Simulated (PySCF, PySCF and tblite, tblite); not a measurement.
# CH2O2: a path driven as rotation about a bond, and NMR exchange

Aim: the barrier and rate of rotation about a bond in CH2O2 (`O=CO`), and what it does to NMR lines.

Computed with tblite 0.8.0 (tight binding) and PySCF 2.14.0 (DFT, with response routines of our own); each step states its level. Atoms count from 0 throughout.

**Experimental background.**

The thermochemical, structural and electrical data below are compiled values for the gas; the vibrational bands come from ices.

The formation enthalpy from the elements at 298 K is −378.6 kJ/mol [1], and another reference work gives a standard gas-phase value of −378.7 kJ/mol [3]. At 0 K the values are −371.6 kJ/mol [1] and −371.4 kJ/mol [2]. The 0 K pair is the simpler target, but a static atomisation energy must first be lowered by the molecule's zero-point energy, roughly 90 kJ/mol. A compiled atomisation enthalpy of 481.4 kcal/mol [11] rests on an old heat of formation and lies about 4 kcal/mol below the modern 298 K value, so it should not serve as a benchmark.

The proton affinity is 742.0 kJ/mol [7]; the carbonyl oxygen is the favoured site of protonation. The first ionisation energy is 11.33 eV [4], which matches the known adiabatic threshold; a vertical calculation should come out higher.

The dipole moment is 1.41 D [10]. This is the size known for the more stable conformer, whose hydroxyl hydrogen points towards the carbonyl oxygen. The other conformer has a dipole more than twice as large, so the conformer must be checked before comparing.

Rotational spectroscopy gives A = 77512.23 MHz, B = 12055.1 MHz and C = 10416.15 MHz in the A-reduction [6]. A separate ground-state value, A₀ = 2.58548 cm⁻¹ [5], agrees with the first of these to within about 2 MHz.

An older structure, derived from the spectra of several isotopic species, has bond lengths of 1.202 Å for C=O, 1.343 Å for C–O, 1.097 Å for C–H and 0.972 Å for O–H [5]. The angles are 124.9° for O–C=O, 124.1° for H–C=O and 106.3° for C–O–H [5]. Disagreements of a few thousandths of an ångström with a computed equilibrium geometry carry little weight.

The vibrational bands are a guide to assignment rather than a test of free-molecule frequencies. In CO or CO₂ ice containing about 10% HCOOH, infrared transmission shows a C–O stretch at 1154 cm⁻¹, assigned to the monomer and strongest in CO₂ [8]. In a 1:1 ice with water at 15 K, the C–O stretch is placed at 1211 cm⁻¹ [9]. The first is the closer to the free molecule, where this mode lies near 1100 cm⁻¹; hydrogen bonding to water probably accounts for much of the difference.

The same water ice gives the C=O stretch at 1685 cm⁻¹, the C–H stretch at 2932 cm⁻¹ and a C–H bend at 1067 cm⁻¹ [9]. The C=O band overlaps the water bend and lies well below its usual gas-phase position, by roughly 90 cm⁻¹. A further band at 1380 cm⁻¹ is labelled an OH/CH stretch [9], though at that wavenumber it can only be a bending mode.

Sources

[1] a printed reference work, on atmospheric reaction rates and gas-phase formation enthalpies
[2] a printed reference work, on standard thermodynamic properties of substances
[3] a printed reference work, on standard thermodynamic properties of chemical substances
[4] a printed reference work, on gas-phase proton affinities and ionisation energies
[5] a printed reference work, on rotational constants and structures of polyatomic molecules
[6] a printed reference work, on rotational and centrifugal distortion constants of asymmetric rotors
[7] a printed reference work, on gas-phase proton affinities of small molecules
[8] "Infrared spectroscopy of HCOOH in interstellar ice analogues" (2007, arXiv:0705.0002)
[9] "Processing of formic acid-containing ice by heavy and energetic cosmic ray analogues" (2014, arXiv:1411.1991)
[10] a printed reference work, on gas-phase electric dipole moments of small molecules
[11] a printed reference work, on atomization energies and formation heats of organic molecules

This is context; the session makes no direct comparison.

## (1) The starting structure

5 atoms, charge 0, multiplicity 1; geometry from: force field or distance geometry start.

Bonds of the start (Å): C1–H3 1.10, C1–O2 1.36, O0–C1 1.21, O2–H4 0.97.

## (2) GFN2-xTB relaxation, start minimum

What the job is given:

```
{"job": {"xc": "GFN2-xTB", "basis": "xTB", "kind": "relax"}, "charge": 0, "multiplicity": 1}
O     -3.324600     1.091300    -0.766700
C     -3.402800     0.628800     0.344700
O     -2.326400     0.594100     1.176900
H     -4.285200     0.187000     0.821100
H     -1.618500     1.011400     0.659200
```

Run with:

```console
$ OMP_NUM_THREADS=1 python ens_run.py task.json out
```

One launch serves the whole session.

What it wrote:

```text
step      E/eV     max force
  0    -306.95517    1.567
  1    -306.99141    1.152
  2    -306.99924    0.888
  3    -307.00639    0.307
  4    -307.01192    0.301
  5    -307.02070    0.369
  6    -307.02461    0.222
  7    -307.02576    0.087
  8    -307.02608    0.066
  9    -307.02622    0.053
 10    -307.02625    0.020
 11    -307.02626    0.010
 12    -307.02627    0.010
 13    -307.02627    0.007
 14    -307.02627    0.002
```

Relaxing gained 0.071 eV and moved the atoms by 0.05 Å on average (rms).

## (3) Relaxed scan, rotation

What the job is given:

```
{"job": {"xc": "GFN2-xTB", "basis": "xTB", "coordinate": [["t", [0, 1, 2, 4], 0.5], ["t", [3, 1, 2, 4], 0.5]], "kind": "drive"}, "charge": 0, "multiplicity": 1}
O     -3.387635     1.081188    -0.781146
C     -3.389439     0.637875     0.326108
O     -2.350841     0.605813     1.143779
H     -4.263443     0.190720     0.823623
H     -1.566077     0.997071     0.722859
```

What it wrote:

```text
point  coordinate     E/eV
  0    -75.700     -306.98907
  1    -61.200     -306.88584
  2    -46.400     -306.73753
  3    -31.300     -306.57787
  4    -15.800     -306.44719
  5     -0.200     -306.38438
  6     15.400     -306.40130
  7     30.800     -306.47407
  8     45.800     -306.56528
  9     60.600     -306.64632
 10     75.300     -306.70011
 11     90.000     -306.71868
```

The highest point is number 5, 13.9 kcal/mol above the first.

## (4) Nudged elastic band, leg 1

What the job is given:

```
{"job": {"xc": "GFN2-xTB", "basis": "xTB", "kind": "neb"}, "charge": 0, "multiplicity": 1}
O     -3.387635     1.081188    -0.781146
C     -3.389439     0.637875     0.326108
O     -2.350841     0.605813     1.143779
H     -4.263443     0.190720     0.823623
H     -1.566077     0.997071     0.722859
```

What it wrote:

```text
image   E - E0 / eV
  0       0.0000
  1       0.1298
  2       0.4306
  3       0.6447
  4       0.5701
  5       0.3947
  6       0.3075
```

The highest point is number 3, 14.9 kcal/mol above the first.

## (5) Saddle search, leg 1

What the job is given:

```
{"job": {"xc": "GFN2-xTB", "basis": "xTB", "kind": "saddle"}, "charge": 0, "multiplicity": 1}
O     -0.567204     0.238766    -1.342706
C     -0.366800    -0.074840    -0.217568
O      0.858233    -0.329159     0.300709
H     -1.180934    -0.258950     0.514473
H      1.256705     0.424183     0.745092
```

What it wrote:

```text
step      E/eV     max force
  0    -306.38160   0.0185
  1    -306.38162   0.0010
lowest wavenumbers (cm-1): -677.3 636.0 832.4 1048.6 1100.6 1377.8
```

Point group C1; 1 imaginary mode, 677i cm⁻¹, carried by H4. Steps downhill from it reached both ends.

## (6) Shieldings, start: PBE0/pcSseg-2

What the job is given:

```
{"job": {"kind": "nmr", "xc": "PBE0", "basis": "pcSseg-2", "pop": false}, "charge": 0, "multiplicity": 1}
O     -3.387635     1.081188    -0.781146
C     -3.389439     0.637875     0.326108
O     -2.350841     0.605813     1.143779
H     -4.263443     0.190720     0.823623
H     -1.566077     0.997071     0.722859
```

What it wrote:

```text
coarse grid: 4504 points
cycle   1  E = -189.5075827986  dE =  5.459e-01  |g| = 8.761e-01  |ddm| = 1.504e+00
cycle   2  E = -189.1851398936  dE =  3.224e-01  |g| = 1.581e+00  |ddm| = 1.210e+00
cycle   3  E = -189.6333472031  dE = -4.482e-01  |g| = 2.671e-01  |ddm| = 9.023e-01
cycle   4  E = -189.6454577759  dE = -1.211e-02  |g| = 7.192e-02  |ddm| = 1.362e-01
cycle   5  E = -189.6463034318  dE = -8.457e-04  |g| = 1.229e-02  |ddm| = 3.129e-02
cycle   6  E = -189.6463328702  dE = -2.944e-05  |g| = 3.263e-03  |ddm| = 8.007e-03
cycle   7  E = -189.6463348902  dE = -2.020e-06  |g| = 6.909e-04  |ddm| = 2.057e-03
final grid: 44368 points
cycle   8  E = -189.6401584067  dE = -3.202e-05  |g| = 8.540e-03  |ddm| = 1.814e-02
cycle   9  E = -189.6401319724  dE =  2.643e-05  |g| = 1.492e-02  |ddm| = 9.080e-03
cycle  10  E = -189.6401701229  dE = -3.815e-05  |g| = 1.796e-03  |ddm| = 6.508e-03
cycle  11  E = -189.6401706916  dE = -5.687e-07  |g| = 2.813e-04  |ddm| = 8.381e-04
cycle  12  E = -189.6401707037  dE = -1.209e-08  |g| = 6.977e-05  |ddm| = 1.325e-04
cycle  13  E = -189.6401707047  dE = -9.967e-10  |g| = 1.180e-05  |ddm| = 4.644e-05
converged SCF energy = -189.6401707047

GIAO shielding tensors (ppm)
atom      isotropic    diamagn.    paramagn.     s11        s22        s33       span
  0 O     -102.322     400.337    -502.660   -356.975   -214.910    264.919    621.894
  1 C       19.360     244.755    -225.395    -88.715     66.241     80.553    169.267
  2 O      124.778     394.962    -270.185    -33.162    159.122    248.372    281.534
  3 H       23.570      24.019      -0.449     20.130     23.797     26.784      6.655
  4 H       25.290      34.347      -9.057     20.441     22.989     32.441     12.000
```

Wall time 7.7 s (1 thread of AMD EPYC, shared host); peak memory 0.45 GiB.

This run: HOMO -8.55 eV, LUMO -0.10 eV; dipole 1.72 D.

## (7) Shieldings, saddle of leg 1: PBE0/pcSseg-2

What the job is given:

```
{"job": {"kind": "nmr", "xc": "PBE0", "basis": "pcSseg-2", "pop": false}, "charge": 0, "multiplicity": 1}
O     -0.568008     0.238660    -1.342907
C     -0.365913    -0.075617    -0.218252
O      0.859389    -0.330048     0.299105
H     -1.178428    -0.257028     0.515450
H      1.252961     0.424032     0.746604
```

What it wrote:

```text
coarse grid: 4504 points
cycle   1  E = -189.4714940690  dE =  5.459e-01  |g| = 9.163e-01  |ddm| = 1.491e+00
cycle   2  E = -189.0915721957  dE =  3.799e-01  |g| = 1.696e+00  |ddm| = 1.226e+00
cycle   3  E = -189.6149715982  dE = -5.234e-01  |g| = 2.398e-01  |ddm| = 8.925e-01
cycle   4  E = -189.6243621584  dE = -9.391e-03  |g| = 8.165e-02  |ddm| = 1.322e-01
cycle   5  E = -189.6254670462  dE = -1.105e-03  |g| = 9.979e-03  |ddm| = 3.359e-02
cycle   6  E = -189.6254848763  dE = -1.783e-05  |g| = 3.212e-03  |ddm| = 6.192e-03
cycle   7  E = -189.6254868435  dE = -1.967e-06  |g| = 8.034e-04  |ddm| = 2.026e-03
final grid: 44368 points
cycle   8  E = -189.6193487525  dE = -2.889e-05  |g| = 8.794e-03  |ddm| = 1.849e-02
cycle   9  E = -189.6193166652  dE =  3.209e-05  |g| = 1.606e-02  |ddm| = 9.250e-03
cycle  10  E = -189.6193614794  dE = -4.481e-05  |g| = 1.640e-03  |ddm| = 6.569e-03
cycle  11  E = -189.6193619504  dE = -4.710e-07  |g| = 2.552e-04  |ddm| = 7.745e-04
cycle  12  E = -189.6193619602  dE = -9.779e-09  |g| = 7.823e-05  |ddm| = 1.470e-04
cycle  13  E = -189.6193619615  dE = -1.264e-09  |g| = 1.072e-05  |ddm| = 5.161e-05
cycle  14  E = -189.6193619615  dE = -2.160e-11  |g| = 9.962e-07  |ddm| = 6.835e-06
converged SCF energy = -189.6193619615

GIAO shielding tensors (ppm)
atom      isotropic    diamagn.    paramagn.     s11        s22        s33       span
  0 O     -215.883     394.042    -609.925   -573.114   -338.664    264.129    837.243
  1 C       13.997     248.791    -234.794    -98.370     67.107     73.254    171.624
  2 O      166.375     388.713    -222.339     55.067    187.539    256.518    201.451
  3 H       22.693      28.368      -5.675     18.737     23.310     26.033      7.296
  4 H       27.955      31.110      -3.155     22.537     23.544     37.785     15.248
```

It took 8.5 s on 1 thread of AMD EPYC, shared host; peak memory 0.46 GiB.

Key values: HOMO -8.62 eV, LUMO -0.76 eV; dipole 2.93 D.

## (8) Shieldings, end: PBE0/pcSseg-2

What the job is given:

```
{"job": {"kind": "nmr", "xc": "PBE0", "basis": "pcSseg-2", "pop": false}, "charge": 0, "multiplicity": 1}
O     -3.650424     0.642681    -0.976452
C     -3.307538     0.680117     0.159000
O     -2.031209     0.753038     0.540432
H     -4.025607     0.657157     1.006620
H     -1.908782     0.774878     1.497533
```

What it wrote:

```text
coarse grid: 4504 points
cycle   1  E = -189.4873919174  dE =  5.555e-01  |g| = 9.064e-01  |ddm| = 1.494e+00
cycle   2  E = -189.0525641115  dE =  4.348e-01  |g| = 1.758e+00  |ddm| = 1.496e+00
cycle   3  E = -189.6264805129  dE = -5.739e-01  |g| = 2.675e-01  |ddm| = 1.151e+00
cycle   4  E = -189.6381977839  dE = -1.172e-02  |g| = 9.121e-02  |ddm| = 1.483e-01
cycle   5  E = -189.6395916593  dE = -1.394e-03  |g| = 8.783e-03  |ddm| = 3.731e-02
cycle   6  E = -189.6396047991  dE = -1.314e-05  |g| = 3.296e-03  |ddm| = 5.608e-03
cycle   7  E = -189.6396071147  dE = -2.316e-06  |g| = 7.215e-04  |ddm| = 2.418e-03
final grid: 44368 points
cycle   8  E = -189.6332433200  dE = -3.186e-05  |g| = 8.536e-03  |ddm| = 2.012e-02
cycle   9  E = -189.6332150545  dE =  2.827e-05  |g| = 1.525e-02  |ddm| = 9.454e-03
cycle  10  E = -189.6332551603  dE = -4.011e-05  |g| = 1.656e-03  |ddm| = 6.769e-03
cycle  11  E = -189.6332556548  dE = -4.945e-07  |g| = 2.852e-04  |ddm| = 8.139e-04
cycle  12  E = -189.6332556668  dE = -1.196e-08  |g| = 9.311e-05  |ddm| = 1.679e-04
cycle  13  E = -189.6332556686  dE = -1.800e-09  |g| = 1.197e-05  |ddm| = 6.183e-05
cycle  14  E = -189.6332556686  dE = -2.723e-11  |g| = 9.209e-07  |ddm| = 7.446e-06
converged SCF energy = -189.6332556686

GIAO shielding tensors (ppm)
atom      isotropic    diamagn.    paramagn.     s11        s22        s33       span
  0 O     -125.182     393.844    -519.026   -442.445   -204.598    271.498    713.943
  1 C       22.958     241.434    -218.476    -83.161     72.104     79.932    163.093
  2 O      110.397     395.681    -285.284    -77.586    174.815    233.961    311.547
  3 H       22.867      22.638       0.229     18.973     23.337     26.292      7.319
  4 H       25.324      32.291      -6.967     22.562     22.791     30.618      8.056
```

Wall time 8 s (1 thread of AMD EPYC, shared host); peak memory 0.46 GiB.

In short: HOMO -8.46 eV, LUMO -0.12 eV; dipole 4.04 D.

[end of part 1 of 2]
